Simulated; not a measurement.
# SF2 (sulfur difluoride): levels of theory compared

Aim: a comparison of 6 runs (PBE/STO-3G, wB97M-V/STO-3G, RPA@PBE/STO-3G, BCCD(T)/STO-3G, CCSD(T)/STO-3G, FCI/STO-3G) of SF2 (sulfur difluoride). 

The calculation is run with an electronic-structure code.

39 further runs of the same task are left out: 4 that didn't finish, 35 set aside as unsound or not needed.

**What is known from experiment.**

Sulfur difluoride (SF$_2$), free molecule

Sulfur difluoride is a bent triatomic molecule with a singlet ground state, $\tilde{X}\,^1A_1$ [5]. The data below refer to the gas, except for one set of vibrational frequencies measured in a matrix.

Microwave spectroscopy gives an S–F bond length of $1.5921$ Å and an F–S–F angle of $98.20^\circ$, as compiled in a reference work [2]. A second compilation lists $158.8$ pm and $98^\circ$ [1]. The two lengths differ by about $0.4$ pm, while the angles agree to the nearest degree.

The electric dipole moment is tabulated as $3.50 \times 10^{-30}$ C m [3] and as $1.05$ D [4], which are the same value to the precision quoted.

For the vibrational fundamentals of the ground state, a compilation of gas-phase spectroscopy gives $840$ cm$^{-1}$ for the symmetric stretch $\nu_1$, $357$ cm$^{-1}$ for the bend $\nu_2$ and $809$ cm$^{-1}$ for the antisymmetric stretch $\nu_3$ [7]. Later high-resolution work on the gas places $\nu_3$ a few wavenumbers higher. Compiled values for the matrix-isolated molecule are $825.4$, $357.5$ and $799.2$ cm$^{-1}$ in the same order [6]. The matrix values of the two stretches are thus lower by about $15$ and $10$ cm$^{-1}$, whereas the bend is almost unchanged. Anharmonicity puts the observed stretching fundamentals below the corresponding harmonic frequencies, by roughly $10$ cm$^{-1}$.

Three $5p$ Rydberg states have been observed by mass-selective (3+1) resonance-enhanced multiphoton ionization of $^{32}$SF$_2$, made by a pulsed discharge through SF$_6$ and argon in a molecular beam [5]. Their 0–0 band origins, given as three-photon energies above the vibrationless level of the ground state, are $71837$ cm$^{-1}$ for $\tilde{K}(5p_1)$, $72134$ cm$^{-1}$ for $\tilde{L}(5p_2)$ and $72336$ cm$^{-1}$ for $\tilde{M}(5p_3)$ [5]. These are energies between vibrational levels, and neither vertical excitation energies nor maxima of one-photon absorption. The symmetric S–F stretch, read from the band intervals of each progression, is $915$ cm$^{-1}$ in $\tilde{K}$, $912$ cm$^{-1}$ in $\tilde{L}$ and $926$ cm$^{-1}$ in $\tilde{M}$ [5]. These three frequencies describe the excited states and are to be compared with calculations on those states, not on the ground state.

Sources

[1] a printed reference work, on bonding and geometry of period 3 fluorides
[2] a printed reference work, on gas-phase molecular structures of inorganic molecules
[3] a printed reference work, on dipole and quadrupole moments of gas molecules
[4] a printed reference work, on electric dipole moments of small molecules
[5] "Observation of the 5p Rydberg states of sulfur difluoride radical by resonance-enhanced multiphoton ionization spectroscopy" (2008, arXiv:0808.1200)
[6] a printed reference work, on vibrational frequencies of triatomic metal halide molecules
[7] a printed reference work, on vibrational frequencies of triatomic metal halides

This is context; the session makes no direct comparison.

### Step 1. The system as given

SF2: 3 atoms, total charge 0, spin state singlet. As SMILES, `FSF`. The F3–S2 distance was set to 2.386 Å, away from the relaxed value. At this shape a bond of the SMILES string is far longer than usual.

Bond lengths: F1–S2 1.590 Å. A long bond or contact: S2–F3 2.386 Å.

### Step 2. A single-point energy at PBE/STO-3G (run 1)

Input file in.yaml:

```yaml
crystal:
  periodic: [false, false, false]
  atoms:
    - symbol: F
      position_ang: [0.058244, 1.801166, 0.232857]
    - symbol: S
      position_ang: [-0.983886, 0.811246, -0.447793]
    - symbol: F
      position_ang: [0.161840, -1.242970, -0.050150]
basis:
  gaussian:
    orbitals: STO-3G
hamiltonian:
  xc: {name: PBE}
accuracy: high
```

Started as:

```
dft run in.yaml --threads 1 --pin off --max-ram 3480MiB --events-out events.jsonl --progress --plain --runs-dir runs
```

The log of the run:

```text
Warning: RAYON_NUM_THREADS=1 ignored (pool sized by the plan → 1); use --threads N
Functional definition: PBE
  name "PBE"
  parameter kappa = 0.804
  parameter beta = 0.06672455060314922
  exchange = pbe_x(kappa = kappa, mu = beta*pi^2/3)
  correlation = pbe_c(beta = beta)
318 factors; integrals over basis functions are off by at most 2.8e-8 eV
mean field evaluation 1: about -16049.7745 eV, gradient 2.6e1 eV
mean field evaluation 2: about -15915.1675 eV, gradient 1.3e1 eV
mean field evaluation 4: about -16005.4869 eV, gradient 9.7e1 eV
mean field evaluation 8: about -16055.1182 eV, gradient 8.8e-2 eV
mean field evaluation 16: about -16036.0631 eV, gradient 4.8e0 eV
mean field -16055.11824298 eV, -590.0147128794 hartree, gradient 2.4e-8 eV, S^2 0.000000; 0 other end points of the search recorded, 0 dependent functions left out
reference -16055.11824388 eV, -590.0147129126 hartree; 17, 17 occupied and 2, 2 virtual orbitals, 318 factors
Total energy: -16055.11824388 eV, -590.0147129126 hartree
```

Run time: 0.74 s. Hardware: 1 thread of Arm Neoverse V2, shared host.

### Step 3. A single-point energy at wB97M-V/STO-3G (run 2)

Input file job.yaml:

```yaml
crystal:
  periodic: [false, false, false]
  atoms:
    - {symbol: F, position_ang: [0.058244, 1.801166, 0.232857]}
    - {symbol: S, position_ang: [-0.983886, 0.811246, -0.447793]}
    - {symbol: F, position_ang: [0.161840, -1.242970, -0.050150]}
basis:
  gaussian:
    orbitals: STO-3G
hamiltonian:
  xc: {name: wB97M-V}
accuracy: high
```

Started as:

```
dft run job.yaml --threads 1 --pin off --max-ram 3480MiB --events-out events.jsonl --progress --plain --runs-dir runs
```

The log of the run (excerpt; [...] marks lines left out):

```text
Warning: RAYON_NUM_THREADS=1 ignored (pool sized by the plan → 1); use --threads N
Functional definition: wB97M-V
  name "wB97M-V"
[...]
  gx(w, u) = 1 - cx + cx01*u + cx10*w
  gss(w, u) = css00 + css04*u^4 + css10*w + css20*w^2 + css43*w^4*u^3
  gos(w, u) = cos00 + cos10*w + (cos20 + cos21*u)*w^2 + (cos60 + cos61*u)*w^6
[...]
      + integral(e_c_pw_mod_opposite_spin*gos(b97_w_opposite, b97_u_opposite)) + vv10(b, c)
318 factors; integrals over basis functions are off by at most 2.8e-8 eV
121 factors; integrals over basis functions are off by at most 1.6e-9 eV
[...]
mean field -16065.79152255 eV, -590.4069486692 hartree, gradient 1.8e-8 eV, S^2 0.000000; 0 other end points of the search recorded, 0 dependent functions left out
reference -16065.79152367 eV, -590.4069487102 hartree; 17, 17 occupied and 2, 2 virtual orbitals, 318 factors
Total energy: -16065.79152367 eV, -590.4069487102 hartree
```

Wall time 11 s (1 thread of Arm Neoverse V2, shared host); peak memory 0.23 GiB.

Run 3 isn't shown in full; the table further down has it.

### Step 4. A single-point energy at BCCD(T)/STO-3G (run 4)

Input file run.yaml:

```yaml
basis:
  gaussian:
    orbitals: STO-3G
crystal:
  periodic: [false, false, false]
  atoms:
    - symbol: F
      position_ang: [0.058244, 1.801166, 0.232857]
    - symbol: S
      position_ang: [-0.983886, 0.811246, -0.447793]
    - symbol: F
      position_ang: [0.161840, -1.242970, -0.050150]
scf:
  omitted_lower_state_checks: [cluster_reference, increment]
correlation:
  method: bccd_t
  frozen_orbitals: {F: 1, S: 5}
accuracy: high
total_charge: 0
```

Started as:

```
dft run run.yaml --threads 1 --pin off --max-ram 3480MiB --events-out events.jsonl --progress --plain --runs-dir runs
```

The log of the run:

```text
Warning: RAYON_NUM_THREADS=1 ignored (pool sized by the plan → 1); use --threads N
[... 12 lines left out ...]
7 core orbitals not correlated: weight in the atoms' cores, before any rotation towards them, 1.000 or more for the frozen orbitals, at most 0.000 for the correlated occupied ones
[... 45 lines left out ...]
WARN: these amplitudes may be one of several solutions (largest doubles amplitude 0.58, level shift 10.06 eV)
Total energy: -16032.82267427 eV, -589.1953658420 hartree
Checks for a lower state left out: cluster_reference, increment
```

Wall time 0.21 s (1 thread of Arm Neoverse V2, shared host).

Run 5 isn't shown in full; the table further down has it.

### Step 5. The energy at FCI/STO-3G (run 6)

Input file molecule.yaml:

```yaml
basis:
  gaussian: {orbitals: STO-3G}
crystal:
  periodic: [false, false, false]
  atoms:
    - {symbol: F, position_ang: [0.058244, 1.801166, 0.232857]}
    - {symbol: S, position_ang: [-0.983886, 0.811246, -0.447793]}
    - {symbol: F, position_ang: [0.161840, -1.242970, -0.050150]}
correlation: {method: fci, frozen_orbitals: {F: 1, S: 5}}
accuracy: high
```

Started as:

```
dft run molecule.yaml --threads 1 --pin off --max-ram 3480MiB --events-out events.jsonl --progress --plain --runs-dir runs
```

The log of the run (excerpt; [...] marks lines left out):

```text
Warning: RAYON_NUM_THREADS=1 ignored (pool sized by the plan → 1); use --threads N
Functional definition: HF
  name "HF"
[...]
318 factors; integrals over basis functions are off by at most 2.8e-8 eV
[...]
mean field -16027.30789454 eV, -588.9927014251 hartree, gradient 1.3e-8 eV, S^2 0.000000; 0 other end points of the search recorded, 0 dependent functions left out; unrestricted orbitals would lower it
unrestricted determinant -16031.18873802 eV, -589.1353197921 hartree, S^2 0.9398
7 core orbitals not correlated: weight in the atoms' cores, before any rotation towards them, 1.000 or more for the frozen orbitals, at most 0.000 for the correlated occupied ones
reference -16027.30789454 eV, -588.9927014251 hartree; 10, 10 occupied and 2, 2 virtual orbitals, 318 factors
state -16032.84571450 eV, -589.1962125549 hartree
Total energy: -16032.84571450 eV, -589.1962125549 hartree
```

It took 0.34 s on 1 thread of Arm Neoverse V2, shared host.

### Step 6. The series

| run | level | frozen core orbitals | energy (Eh) | wall time |
| --- | --- | --- | --- | --- |
| 1 | PBE/STO-3G | – | -590.014713 | 0.74 s |
| 2 | wB97M-V/STO-3G | – | -590.406949 | 11 s |
| 3 | RPA@PBE/STO-3G | 7 | -589.249004 | 1.1 s |
| 4 | BCCD(T)/STO-3G | 7 | -589.195366 | 0.21 s |
| 5 | CCSD(T)/STO-3G | 7 | -589.195322 | 0.16 s |
| 6 | FCI/STO-3G | 7 | -589.196213 | 0.34 s |

### Step 7. Results

```
                                          quantity          value
                               run 6: total energy  -589.19621 Eh
run 6: correlation energy (7 core orbitals frozen)     -203.5 mEh
```

**Reading.** Against full CI in this basis: BCCD(T) +0.8 mEh; CCSD(T) +0.9 mEh. Totals of different functionals can't be ranked against each other. In runs 3, 4, 5 the log says that unrestricted orbitals would lower the reference, so the values rest on an unstable closed-shell determinant (other closed-shell runs at this shape may share the fault). In runs 1, 2, 3, 4, 5, 6 the basis is minimal, so the values are rough. All runs together took 14 s, the longest 11 s.
